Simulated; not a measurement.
# C4H4O (furan): B3LYP/6-31G(d) (Cartesian functions)

Aim: the energy change on altering one bond length of C4H4O (furan) at B3LYP/6-31G* (Cartesian functions), from 2 runs. 

The results are computed with an electronic-structure code.

40 further runs of the same task are left out: 40 set aside as unsound or not needed.

**Experimental background.**

Furan is a planar aromatic ring of four carbon atoms and one oxygen, with C₂ᵥ symmetry. The atoms are numbered from oxygen, so that C2 and C5 are the α carbons and C3 and C4 the β carbons.

A compiled substitution structure from microwave spectroscopy has C–O bonds of 1.362 Å, C2–C3 bonds of 1.361 Å, a C3–C4 bond of 1.431 Å and a C–O–C angle of 106.6° [6]. Substitution lengths contain residual vibrational effects and can differ from equilibrium ones by a few thousandths of an ångström. The C3–C4 bond is clearly the longest in the ring, but the 0.001 Å between C–O and C2–C3 does not settle their order at equilibrium. The electric dipole moment is given in a reference work as 0.66 D [5].

The first ionisation energy is listed in reference works as 8.88 eV [2] and 8.883 eV [3], which are the same to within rounding. A compiled O 1s binding energy from X-ray photoelectron spectroscopy is 539.4 ± 0.2 eV [4].

At the carbon K-edge, the static X-ray absorption spectrum of un-pumped furan gas, taken in transmission with an attosecond high-harmonic source, has a double peak at about 285.6 and 286.5 eV [7]. The two peaks are assigned to C 1s → π* transitions of the two inequivalent kinds of carbon [7]. They are excitation energies, to be compared with core-excited states and not with C 1s ionisation energies. Their separation is about 0.9 eV.

Positrons bind to the molecule with an energy of 52 ± 5 meV, derived from the shift of the C–H stretch resonance in the energy-resolved annihilation spectrum of the gas [1].

Sources

[1] "Positron annihilation and binding in aromatic and other ring molecules" (2023, arXiv:2312.02779)
[2] a printed reference work, on atmospheric pressure photoionization in mass spectrometry
[3] a printed reference work, on ionisation energies and formation enthalpies of molecules
[4] a printed reference work, on core-level binding energies of small gas molecules
[5] a printed reference work, on electric dipole moments of carbon-containing molecules
[6] a printed reference work, on microwave structures of aromatic five-membered ring molecules
[7] "Non-Adiabatic Electronic and Vibrational Ring-Opening Dynamics resolved with Attosecond Core-Level Spectroscopy" (2022, arXiv:2209.04330)

The runs below aren't set against these values.

### 1 The molecule

C4H4O: 9 atoms, total charge 0, spin state singlet. SMILES: `c1ccoc1`. The shape is that of a PBE0-D4/def2-TZVP optimisation.

Bond lengths: C1–C2 1.427 Å, C2–C3 1.353 Å, C3–O4 1.351 Å, C1–C5 1.353 Å, O4–C5 1.351 Å, C1–H6 1.078 Å, C2–H7 1.078 Å, C3–H8 1.077 Å, C5–H9 1.077 Å. Some angles: C1–C2–C3 106.0°, C2–C1–C5 106.0°, C2–C3–O4 110.5°, C3–O4–C5 107.0°, C1–C5–O4 110.5°, C1–C2–H7 127.6°, C3–C2–H7 126.5°, C2–C1–H6 127.6°, C5–C1–H6 126.5°, C2–C3–H8 133.4°.

### 2 A single-point energy at B3LYP/6-31G(d) (Cartesian functions)

run.yaml

```yaml
crystal:
  periodic: [false, false, false]
  atoms:
    - symbol: C
      position_ang: [0.281100, 0.977400, -0.084000]
    - symbol: C
      position_ang: [0.817600, -0.248800, -0.579600]
    - symbol: C
      position_ang: [-0.000500, -1.224800, -0.122600]
    - symbol: O
      position_ang: [-1.001000, -0.697400, 0.616400]
    - symbol: C
      position_ang: [-0.817300, 0.641100, 0.630900]
    - symbol: H
      position_ang: [0.663600, 1.973100, -0.240900]
    - symbol: H
      position_ang: [1.694300, -0.382300, -1.192800]
    - symbol: H
      position_ang: [-0.006600, -2.296600, -0.230700]
    - symbol: H
      position_ang: [-1.542600, 1.212000, 1.186300]
basis:
  gaussian: {orbitals: "6-31G*"}
accuracy: high
hamiltonian: {xc: {name: B3LYP}}
output: {orbitals: {seedname: orbitals}}
```

The run is started by

```console
$ dft run run.yaml --threads 1 --pin off --max-ram 3480MiB --events-out events.jsonl --progress --plain --runs-dir runs
```

Standard output:

```text
Warning: RAYON_NUM_THREADS=1 ignored (pool sized by the plan → 1); use --threads N
Functional definition: B3LYP
  name "B3LYP"
  parameter a0 = 0.2
  parameter ax = 0.72
  parameter ac = 0.81
  exchange = (1 - a0 - ax)*slater_x + ax*b88_x + a0*exact_x
  correlation = (1 - ac)*vwn_rpa_c + ac*lyp_c
1935 factors; integrals over basis functions are off by at most 2.8e-9 eV
mean field evaluation 1: about -6254.3715 eV, gradient 4.4e1 eV
mean field evaluation 2: about -6253.4211 eV, gradient 4.8e1 eV
mean field evaluation 4: about -6259.0004 eV, gradient 4.0e0 eV
mean field evaluation 8: about -6259.1652 eV, gradient 3.8e-1 eV
mean field evaluation 16: about -6259.1654 eV, gradient 2.8e-5 eV
mean field -6259.16544933 eV, -230.0200876480 hartree, gradient 3.7e-8 eV, S^2 0.000000; 0 other end points of the search recorded, 0 dependent functions left out
reference -6259.16548060 eV, -230.0200887971 hartree; 18, 18 occupied and 65, 65 virtual orbitals, 1935 factors
Total energy: -6259.16548060 eV, -230.0200887971 hartree
```

Wall time 6.6 s (1 thread of Arm Neoverse V2, shared host); peak memory 0.26 GiB.

### 3 The distorted shape

in.yaml

```yaml
crystal:
  periodic: [false, false, false]
  atoms:
    - symbol: C
      position_ang: [0.643772, 0.691933, -0.361717]
    - symbol: C
      position_ang: [1.180272, -0.534267, -0.857317]
    - symbol: C
      position_ang: [0.362172, -1.510267, -0.400317]
    - symbol: O
      position_ang: [-0.638328, -0.982867, 0.338683]
    - symbol: C
      position_ang: [-0.454628, 0.355633, 0.353183]
    - symbol: H
      position_ang: [1.026272, 1.687633, -0.518617]
    - symbol: H
      position_ang: [2.056972, -0.667767, -1.470517]
    - symbol: H
      position_ang: [0.356072, -2.582067, -0.508417]
    - symbol: H
      position_ang: [-1.542600, 1.212000, 1.186300]
basis:
  gaussian:
    orbitals: "6-31G*"
hamiltonian:
  xc: {name: B3LYP}
accuracy: high
output: {orbitals: {seedname: orbitals}}
```

The run is started by

```console
$ dft run in.yaml --threads 1 --pin off --max-ram 3480MiB --events-out events.jsonl --progress --plain --runs-dir runs
```

Standard output:

```text
Warning: RAYON_NUM_THREADS=1 ignored (pool sized by the plan → 1); use --threads N
[... 7 set-up lines as earlier in the session ...]
1942 factors; integrals over basis functions are off by at most 2.8e-9 eV
mean field evaluation 1: about -6251.2122 eV, gradient 4.7e1 eV
mean field evaluation 2: about -6247.4694 eV, gradient 6.0e1 eV
mean field evaluation 4: about -6256.7515 eV, gradient 6.1e0 eV
mean field evaluation 8: about -6256.9506 eV, gradient 4.8e-1 eV
mean field evaluation 16: about -6256.9511 eV, gradient 9.6e-5 eV
mean field -6256.95106541 eV, -229.9387105400 hartree, gradient 1.8e-8 eV, S^2 0.000000; 0 other end points of the search recorded, 0 dependent functions left out
reference -6256.95109936 eV, -229.9387117877 hartree; 18, 18 occupied and 65, 65 virtual orbitals, 1942 factors
Total energy: -6256.95109936 eV, -229.9387117877 hartree
```

Run time: 6.6 s. Hardware: 1 thread of Arm Neoverse V2, shared host; peak memory 0.26 GiB.

### 4 Results

Level: B3LYP/6-31G* (Cartesian functions).

```
                                                         quantity          value
                                        first shape: total energy  -230.02009 Eh
                                         first shape: HOMO energy       -6.11 eV
                                         first shape: LUMO energy        0.63 eV
                                       first shape: HOMO–LUMO gap        6.74 eV
                                    distorted shape: total energy  -229.93871 Eh
                                     distorted shape: HOMO energy       -6.22 eV
                                     distorted shape: LUMO energy       -0.56 eV
                                   distorted shape: HOMO–LUMO gap        5.66 eV
energy change with the C5–H9 bond stretched from 1.077 to 1.616 Å       2.214 eV
```

**Reading.** With the C5–H9 bond stretched from 1.077 to 1.616 Å the energy rises by 2.21 eV (51 kcal/mol). The first shape isn't relaxed at this level, so the change isn't measured from a minimum.
